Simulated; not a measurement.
# Fe2B (I4/mcm): relaxation of cell and ions from a Python script

What cell does Fe2B (I4/mcm) relax to? Wanted for Fe2B (I4/mcm): a relaxation of cell and ions.

The COD entry's cell or inner coordinates are ideal or old and differ from later refinements, so a difference from it is no clean test against experiment.

All numbers are computed with an electronic-structure code through its Python package. Level of theory: DFT LDA, plane waves, PAW.

**What was measured.**

The magnetic data come from Fe₂B crystallites in rapidly cooled, partly amorphous Fe₆₁Co₁₀B₂₀W₁Y₈₋ₓPtₓ plates. Transmission Mössbauer spectroscopy gives ⁵⁷Fe hyperfine fields of 22.89 ± 0.02, 22.84 ± 0.03 and 22.66 ± 0.02 T for x = 3, 4 and 5 [1], falling as platinum replaces yttrium. Each is the field of one sextet, fitted beside an amorphous component and sextets of α-(Fe,Co) and Fe–Pt phases [1]. The fields lie slightly below the roughly 24 T usual for pure Fe₂B at room temperature. Thermal loss of magnetisation makes a measured field smaller in magnitude than its zero-kelvin counterpart.

The Curie temperature of the Fe₂B phase, from magnetisation curves taken with a Faraday balance, ranges from 1009 to 1018 K over the same alloys, around a quoted literature value of 1015 K [1]. The small differences are attributed to the absence of annealing and to possible additional elements in the crystallites [1].

Nanoindentation with a Berkovich tip gives an average Young's modulus of 340 ± 17 GPa for the inner, chromium-containing Fe₂B zone of a boride layer on X165CrV12 steel, borided at 1223 K for 9 h [2]. Thermal softening places a measured modulus below the static-lattice one.

Sources

[1] "Evolution of the Structural and Magnetic Properties of Bulk Fe61Co10B20W1Y8−XPtx Alloys through the Partial Substitution of Pt for Y" (2020, doi:10.3390/ma13214962)
[2] "Growth Kinetics, Microstructure Evolution, and Some Mechanical Properties of Boride Layers Produced on X165CrV12 Tool Steel" (2022, doi:10.3390/ma16010026)

Compared below:

A printed reference work, data compilation, original work of 1968 reports, for a bulk crystal of Fe2B: lattice constant a 5.1087 Å; lattice constant c 4.2497 Å.

The runs below are set against these values where they give the same quantity.

### Step 1. The system

Symmetry: I4/mcm, No. 140, tetragonal system. The conventional cell has a = 5.099 Å, b = 5.099 Å, c = 4.240 Å, α = 90.00°, β = 90.00°, γ = 90.00°. Fe (site symmetry m2m) has 4 B at 2.18 Å and 3 Fe at 2.41 to 2.43 Å in its first shell of neighbours. B (site symmetry 422) has 2 B at 2.12 Å and 8 Fe at 2.18 Å in its first shell of neighbours.

No structure file is read: the coordinates are typed or built in the script.

### Step 2. The script

Input file run_vcrelax.py:

```python
"""Variable-cell relaxation of Fe2B."""

import warnings

import dft as az
import numpy as np

def edges_and_angles(cell):
    cell = np.asarray(cell)
    a, b, c = np.linalg.norm(cell, axis=1)
    cosines = cell[1] @ cell[2] / (b * c), cell[0] @ cell[2] / (a * c), cell[0] @ cell[1] / (a * b)
    return (a, b, c, *np.degrees(np.arccos(cosines)))

warnings.simplefilter("ignore", az.DeckWarning)

lattice = az.Lattice.of(
    [-2.5495, 2.5495, 2.12],
    [2.5495, -2.5495, 2.12],
    [2.5495, 2.5495, -2.12],
)
sites = [
    ("Fe", [0.167, 0.667, 0.834], 3.5),
    ("Fe", [0.333, 0.167, 0.5], -3.5),
    ("Fe", [0.833, 0.333, 0.166], 3.5),
    ("Fe", [0.667, 0.833, 0.5], -3.5),
    ("B", [0.75, 0.75, 0.0], 0.0),
    ("B", [0.25, 0.25, 0.0], 0.0),
]
structure = az.Crystal(lattice=lattice)
for symbol, position, moment in sites:
    structure = structure.atom(symbol, position, moment=moment or None)

# every cell quantity that the symmetry leaves free
calc = structure.calculation()
calc = calc.kpoints(8).spin("collinear")
calc = calc.occupations(az.OccupationsMethod.FERMI_DIRAC).functional("lda")
calc = calc.relax(force_tolerance=0.01, cell=True)
steps = []


def follow(event):
    if event["event"] != "relax_step":
        return
    row = event["data"]
    steps.append(row)
    print(f"step {row['step']:3d}  E = {row['lagrangian_ev']:.5f} eV  largest force component = {row['allowed_force_max_ev_ang']:.4f} eV/A  P = {row['pressure_gpa']:.3f} GPa")


done = calc.session().plan(threads=1).execute(on_event=follow)
r = done.report

first, last = steps[0], steps[-1]
symbols = [site.symbol for site in done.lattice.sites]
print(f"energy gained {first['lagrangian_ev'] - last['lagrangian_ev']:.4f} eV in {len(steps) - 1} steps")
for label, vectors in (("before", first["cell_ang"]), ("after", done.lattice.cell_ang)):
    print(label, "a b c (A) {:.4f} {:.4f} {:.4f}  angles {:.2f} {:.2f} {:.2f}".format(*edges_and_angles(vectors)), f" V = {abs(np.linalg.det(vectors)):.3f} A^3")
print("final stress xx yy zz (GPa, compression positive):", np.round(np.diag(r["stress_gpa"]), 3) + 0.0)

change = np.array(last["positions_ang"]) @ np.linalg.inv(last["cell_ang"]) - np.array(first["positions_ang"]) @ np.linalg.inv(first["cell_ang"])
moved = np.linalg.norm(change @ np.array(last["cell_ang"]), axis=1)
print("displacement within the cell, strain taken out (A):", " ".join(f"{s}:{d:.3f}" for s, d in zip(symbols, moved)))

print("relaxed fractional positions")
for site in done.lattice.sites:
    print(f"  {site.symbol:2s}", " ".join(f"{v % 1:8.5f}" for v in np.round(site.position_frac, 5)))

n_atoms = len(r["lattice"]["sites"])
print("F =", round(r["free_energy_ev"], 4), "eV for", n_atoms, "atoms")
print("E(sigma -> 0) =", round(r["energy_sigma0_ev"], 4), "eV, TS =", round(r["entropy_ts_ev"], 5), "eV")
print("closed by", r["closed_by"], "after", r["n_iterations"], "iterations")
```

### Step 3. Running it

Command:

```sh
$ python run_vcrelax.py
```

The log of the run:

```text
RunWarning: the starting moments were not kept: 2 of 4 ended reversed and 2 kept their direction, counting a site from 0.1 μB. The largest reversed, site 3 (counted from 0, in the order of the report's site_moments_mub), started with -3.5 μB and closes at +1.7e0 μB in its sphere. The starting moments cancel, and the [...]
step   1  E = -17981.46681 eV  largest force component = 0.0119 eV/A  P = -24.024 GPa
step   2  E = -17981.82657 eV  largest force component = 0.0608 eV/A  P = -13.110 GPa
step   3  E = -17981.94150 eV  largest force component = 0.0389 eV/A  P = 4.214 GPa
step   4  E = -17981.94949 eV  largest force component = 0.0241 eV/A  P = -0.290 GPa
step   5  E = -17981.95008 eV  largest force component = 0.0023 eV/A  P = -0.021 GPa
step   6  E = -17981.95009 eV  largest force component = 0.0005 eV/A  P = -0.000 GPa
step   7  E = -17981.94502 eV  largest force component = 0.0001 eV/A  P = -0.132 GPa
step   8  E = -17981.94507 eV  largest force component = 0.0002 eV/A  P = -0.003 GPa
step   9  E = -17981.94502 eV  largest force component = 0.0002 eV/A  P = -0.004 GPa
energy gained 0.4782 eV in 8 steps
before a b c (A) 4.1826 4.1826 4.1826  angles 104.89 104.89 119.09  V = 55.120 A^3
after a b c (A) 4.0351 4.0351 4.0351  angles 104.69 104.69 119.53  V = 49.389 A^3
final stress xx yy zz (GPa, compression positive): [-0.005 -0.005 -0.001]
displacement within the cell, strain taken out (A): Fe:0.028 Fe:0.028 Fe:0.028 Fe:0.028 B:0.000 B:0.000
relaxed fractional positions
  Fe  0.16300  0.66300  0.82599
  Fe  0.33700  0.16300  0.50000
  Fe  0.83700  0.33700  0.17401
  Fe  0.66300  0.83700  0.50000
  B   0.75000  0.75000  0.00000
  B   0.25000  0.25000  0.00000
F = -17981.945 eV for 6 atoms
E(sigma -> 0) = -17981.8441 eV, TS = 0.20175 eV
closed by deck_thresholds after 9 iterations
```

(Warnings from the package without file and line, shortened, repeats left out.)

Wall time 6.3 min (1 thread of Arm Neoverse V2, shared host); peak memory 0.73 GiB.

### Step 4. The run's own record

From the engine's report, whether the script printed it or not:

| item | value |
| --- | --- |
| SCF cycles in all | 108 |
| k-points solved | 95 |
| plane waves | 979 |
| bands | 51 |
| valence electrons | 70 |
| free energy (eV) | -17981.94502 |
| Fermi level (eV) | 20.427 |
| pressure (GPa; positive when compressed) | 0.00 |

### Step 5. The relaxation, step by step

The steps of the relaxation:

| step | energy from step 1 (eV/cell) | largest force component (eV/Å) | pressure (GPa) | volume (Å³) |
| --- | --- | --- | --- | --- |
| 1 | 0.0000 | 0.0119 | -24.02 | 55.12 |
| 2 | -0.3598 | 0.0608 | -13.11 | 52.12 |
| 3 | -0.4747 | 0.0389 | 4.21 | 48.80 |
| 4 | -0.4827 | 0.0241 | -0.29 | 49.50 |
| 5 | -0.4833 | 0.0023 | -0.02 | 49.42 |
| 6 | -0.4833 | 0.0005 | 0.00 | 49.41 |
| 7 | -0.4782 | 0.0001 | -0.13 | 49.41 |
| 8 | -0.4783 | 0.0002 | 0.00 | 49.39 |
| 9 | -0.4782 | 0.0002 | 0.00 | 49.39 |

Step 1 is the start. Steps 7, 9 each repeat the geometry before them on a plane-wave basis chosen anew, so the energy can jump there without any move.

Lengths and angles in the start's conventional setting:

|  | before | after | change |
| --- | --- | --- | --- |
| a (Å) | 5.099 | 4.930 | -3.3 % |
| b (Å) | 5.099 | 4.930 | -3.3 % |
| c (Å) | 4.240 | 4.064 | -4.2 % |
| volume (Å³/atom) | 9.19 | 8.23 | -10.4 % |
| shortest distance (Å) | 2.120 | 2.032 | -4.2 % |
| space group (0.01 Å) | I4/mcm | I4/mcm | same |

### Step 6. What came out

| quantity | value |
| --- | --- |
| free energy | -17981.9450 eV (-2996.9908 eV/atom) |
| moment, net / absolute | 4.80 / 5.19 μB per cell |
| moves of the relaxation | 6 |
| energy gained (ahead of the last change of basis) | 79.7 meV/atom |
| last largest force component | 0.0002 eV/Å |
| relaxed conventional cell | a = 4.930 Å, b = 4.930 Å, c = 4.064 Å, α = 90.00°, β = 90.00°, γ = 90.00° |
| space group at the end | I4/mcm |

What this shows: A measured lattice constant a of Fe2B is 5.1087 Å (a printed reference work, data compilation, original work of 1968); the calculated 4.930 Å misses it by -3.5 %. A measured lattice constant c of Fe2B is 4.2497 Å (a printed reference work, data compilation, original work of 1968); the calculated 4.064 Å misses it by -4.4 %. That is the cell relaxed with LDA, without thermal expansion or zero-point motion. The volume shrank by 10.4 % over 6 moves, and the space group stayed I4/mcm. What to keep in mind:
- The SCF didn't keep the moments it started from (some shrank, vanished or turned); what is printed is the state reached.
- The mesh is modest for a metal, so energies can be off by several to tens of meV an atom and pressures by half a GPa or more; differences at equal mesh fare better.
- Energies along a relaxation are free energies. Rows at an unchanged volume are solved on a plane-wave basis chosen afresh for that cell, so the energy jumps there and such rows are no steps of the walk.
- Edges and angles that the script prints are those of the cell as typed, here a primitive one.
- Of the deposited cell: the entry's cell lengths or inner coordinates differ somewhat from later room-temperature determinations.
- The script silences the warnings on its input, which a real study should read. The starting moments were not kept in at least one run, so it stands on a weaker or other magnetic state than the one typed.
